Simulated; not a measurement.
# KCl: spectra, masses and deformation potentials, part 3 of 3

What do the bands imply for light and for carriers? Levels are solved on a fine mesh after the ground state. Runs: cell and atoms relaxed (PAW); reference run (PAW); unstrained (PAW); all lengths changed by -0.5 % (PAW); all lengths changed by +0.5 % (PAW); z strained by -0.5 %, x and y held (PAW); z strained by +0.5 %, x and y held (PAW); equal xy, yz and zx engineering shears of -0.5 % (PAW); equal xy, yz and zx engineering shears of +0.5 % (PAW); atom 1 moved by (0.010, 0.010, 0.010) Å (PAW); atom 1 moved by (-0.010, -0.010, -0.010) Å (PAW).

DFT LDA.

### 11 Equal xy, yz and zx engineering shears of +0.5 %, PAW

File input.yaml:

```yaml
crystal:
  lattice:
    - [0.01519667131, 3.04693259671, 3.04693259671]
    - [3.04693259671, 0.01519667131, 3.04693259671]
    - [3.04693259671, 3.04693259671, 0.01519667131]
  atoms:
    - { symbol: K, position: [0.0, 0.0, 0.0] }
    - { symbol: Cl, position: [0.5, 0.5, 0.5] }
kpoints:
  mp_grid: { grid: [6, 6, 6] }
scf:
  occupations: { method: fixed }
  convergence: { dr2_threshold: 1.0e-10 }
hamiltonian:
  xc: lda
  pseudopotentials: { kind: paw }
output:
  forces: true
  stress: true
  eigenstates:
    kpoints:
      - [0.0, 0.0, 0.0]
      - [-0.5, 0.0, -0.5]
      - [0.0, -0.5, -0.5]
      - [-0.5, -0.5, 0.0]
      - [-0.5, 0.0, 0.0]
      - [0.0, -0.5, 0.0]
      - [0.0, 0.0, -0.5]
      - [-0.5, -0.5, -0.5]
relax:
  f_tol: 0.002
  max_steps: 30
```

Command:

```console
dft run input.yaml --threads 1 --pin off --max-ram 3072MiB --backend cpu --events-out ev --progress --plain --runs-dir out
```

Output (excerpt; [...] marks lines left out):

```text
[...]
Pseudopotentials: kind: paw
Pseudopotential: K, paw, valence charge 9, recommended cutoff 420 eV (normal), K.paw
Pseudopotential: Cl, paw, valence charge 7, recommended cutoff 420 eV (normal), Cl.paw
Functional definition: SPW92
[...]
Crystal: 2 atoms, lattice volume = 56.151 Å³
Basis set: ecut = 420 eV, 1067 PW (Γ)
Bands: 12, of which v1, the nominal top of the filled ones, is band 8 counted from 1 (7 counted from 0)
[...]
  P = ⅓ Tr σ = -0.0295 GPa (-0.295 kbar)
--- Band table (eV; the first three rows and the last of 32) ---
  k-point 0: bands = ["-25.3205", "-10.8514", "-8.9817", "-8.9804", "-8.9804", "1.3239", "1.3394", "1.3394", "6.4413", "9.3871", "9.4558", "9.4558"]
[...]
--- Relaxed structure (1 steps of the walk, 1 accepted, 0 SCFs on fresh bases) ---
  F+E_penalty+E_count = -2544.29182018 eV   max|allowed force component| = 3.747e-30 eV/Å
  atoms:
    - { symbol: K, position: [0.0, 0.0, 0.0] }
    - { symbol: Cl, position: [0.5, 0.5, 0.5] }
```

Run time: 1.2 s. Hardware: 1 thread of Intel Xeon Platinum 8488C (Sapphire Rapids), shared host; peak memory 0.43 GiB.

Gap on the 6×6×6 mesh: 5.1019 eV.

### 12 Atom 1 moved by (0.010, 0.010, 0.010) Å, PAW

File input.yaml:

```yaml
crystal:
  lattice:
    - [0.0, 3.03933426106, 3.03933426106]
    - [3.03933426106, 0.0, 3.03933426106]
    - [3.03933426106, 3.03933426106, 0.0]
  atoms:
    - { symbol: K, position: [0.001645097107, 0.001645097107, 0.001645097107] }
    - { symbol: Cl, position: [0.5, 0.5, 0.5] }
kpoints:
  mp_grid: { grid: [6, 6, 6] }
scf:
  occupations: { method: fixed }
  convergence: { dr2_threshold: 1.0e-10 }
hamiltonian:
  xc: lda
  pseudopotentials: { kind: paw }
output:
  forces: true
  stress: true
  eigenstates:
    kpoints:
      - [0.0, 0.0, 0.0]
      - [-0.5, 0.0, -0.5]
      - [0.0, -0.5, -0.5]
      - [-0.5, -0.5, 0.0]
      - [-0.5, 0.0, 0.0]
      - [0.0, -0.5, 0.0]
      - [0.0, 0.0, -0.5]
      - [-0.5, -0.5, -0.5]
  eigenvalues: true
```

Command:

```console
dft run input.yaml --threads 1 --pin off --max-ram 3072MiB --backend cpu --events-out ev --progress --plain --runs-dir out
```

Output (excerpt; [...] marks lines left out):

```text
[...]
[... 4 set-up lines as earlier in the session ...]
[...]
Crystal: 2 atoms, lattice volume = 56.152 Å³
Basis set: ecut = 420 eV, 1067 PW (Γ)
Bands: 12, of which v1, the nominal top of the filled ones, is band 8 counted from 1 (7 counted from 0)
[...]
  atom   2  Cl     0.01770553     0.01770553     0.01770553
[...]
--- Stress (GPa, compression-positive) ---
       -0.026214      -0.000942      -0.000942
       -0.000942      -0.026214      -0.000942
       -0.000942      -0.000942      -0.026214
  P = ⅓ Tr σ = -0.0262 GPa (-0.262 kbar)
--- Band table (eV; the first three rows and the last of 32) ---
  k-point 0: bands = ["-25.3205", "-10.8518", "-8.9808", "-8.9808", "-8.9807", "1.3337", "1.3337", "1.3337", "6.4412", "9.4326", "9.4326", "9.4334"]
[...]
```

Wall time 1.7 s (1 thread of Intel Xeon Platinum 8488C (Sapphire Rapids), shared host); peak memory 0.43 GiB.

Gap on the 6×6×6 mesh: 5.1074 eV.

### 13 Atom 1 moved by (-0.010, -0.010, -0.010) Å, PAW

Edit input.yaml of step 12 so:

```diff
@@ -6,3 +6,3 @@
   atoms:
-    - { symbol: K, position: [0.001645097107, 0.001645097107, 0.001645097107] }
+    - { symbol: K, position: [-0.001645097107, -0.001645097107, -0.001645097107] }
     - { symbol: Cl, position: [0.5, 0.5, 0.5] }
```

Command:

```console
dft run input.yaml --threads 1 --pin off --max-ram 3072MiB --backend cpu --events-out ev --progress --plain --runs-dir out
```

Output (excerpt; [...] marks lines left out):

```text
[...]
[... 4 set-up lines as earlier in the session ...]
[...]
Crystal: 2 atoms, lattice volume = 56.152 Å³
Basis set: ecut = 420 eV, 1067 PW (Γ)
Bands: 12, of which v1, the nominal top of the filled ones, is band 8 counted from 1 (7 counted from 0)
[...]
  atom   2  Cl    -0.01770582    -0.01770582    -0.01770582
[...]
--- Stress (GPa, compression-positive) ---
       -0.026214      -0.000942      -0.000942
       -0.000942      -0.026214      -0.000942
       -0.000942      -0.000942      -0.026214
  P = ⅓ Tr σ = -0.0262 GPa (-0.262 kbar)
--- Band table (eV; the first three rows and the last of 32) ---
  k-point 0: bands = ["-25.3205", "-10.8518", "-8.9808", "-8.9808", "-8.9807", "1.3337", "1.3337", "1.3337", "6.4412", "9.4326", "9.4326", "9.4334"]
[...]
```

It took 1.7 s on 1 thread of Intel Xeon Platinum 8488C (Sapphire Rapids), shared host; peak memory 0.43 GiB.

Gap on the 6×6×6 mesh: 5.1074 eV.

### 14 Side by side

| run | mesh | gap (eV) | direct gap (eV) | ε∞ (xx) |
| --- | --- | --- | --- | --- |
| reference run, PAW | 12×12×12 | 5.107 | 5.107 | 2.82 |

Deformation potentials: slopes of each set's centre against the top valence set, and in brackets the rate at which a degenerate set splits.

```
point        side  bands  level (eV)  d/d ln V (eV)  d/d εzz (eV)  d/d shear (eV)  d/d move (eV/Å)
    Γ     valence      3        0.00           0.00   0.00 (1.27)     0.00 (3.07)      0.00 (0.00)
    Γ  conduction      1        5.11          -3.75         -3.75            0.00             0.00
    X     valence      2       -0.25           0.15  -0.39 (0.63)     0.00 (2.85)      0.00 (0.01)
    X  conduction      1        6.04           1.45          0.93            0.00             0.00
    X     valence      2       -0.25           0.15          1.23     0.00 (2.85)      0.00 (0.01)
    X  conduction      1        6.04           1.45          2.51            0.00             0.00
    L     valence      2       -0.44           1.06   1.06 (0.07)    -0.89 (3.22)      0.00 (0.01)
    L  conduction      1        7.46          -2.78         -2.78           -0.15             0.00
    L     valence      2       -0.44           1.06   1.06 (0.07)            2.68             0.00
    L  conduction      1        7.46          -2.78         -2.78            0.44             0.00
```

### 15 What came out

The summary covers parts 1 to 3.

| quantity | value |
| --- | --- |
| gap (PAW) | 5.11 eV |
| least direct gap | 5.11 eV |
| ε∞ (xx, yy, zz) | 2.82, 2.82, 2.82 |
| strongest local maximum of Im εxx | 10.2 eV |
| peak of the loss function along x | 12.4 eV |
| volume deformation potential of the gap to Γ | -3.75 eV |

In words: The gap is 5.11 eV, direct. It is a Kohn-Sham gap, and the spectra are not shifted. Against the measured gap of KCl, 8.68 eV (a printed reference work, monograph), the calculated 5.11 eV is off by -41.2 %. The calculation has no temperature and no spin-orbit coupling. The spectra hold no excitons and no local fields. The gap to Γ narrows as the cell expands, by 38 meV for each per cent of volume. Cautions: frozen-core PAW files fitted under PBE, their cores solved anew for the functional of the run; semilocal gaps are low, and what follows the gap (onsets, screening, light masses) shifts with it.
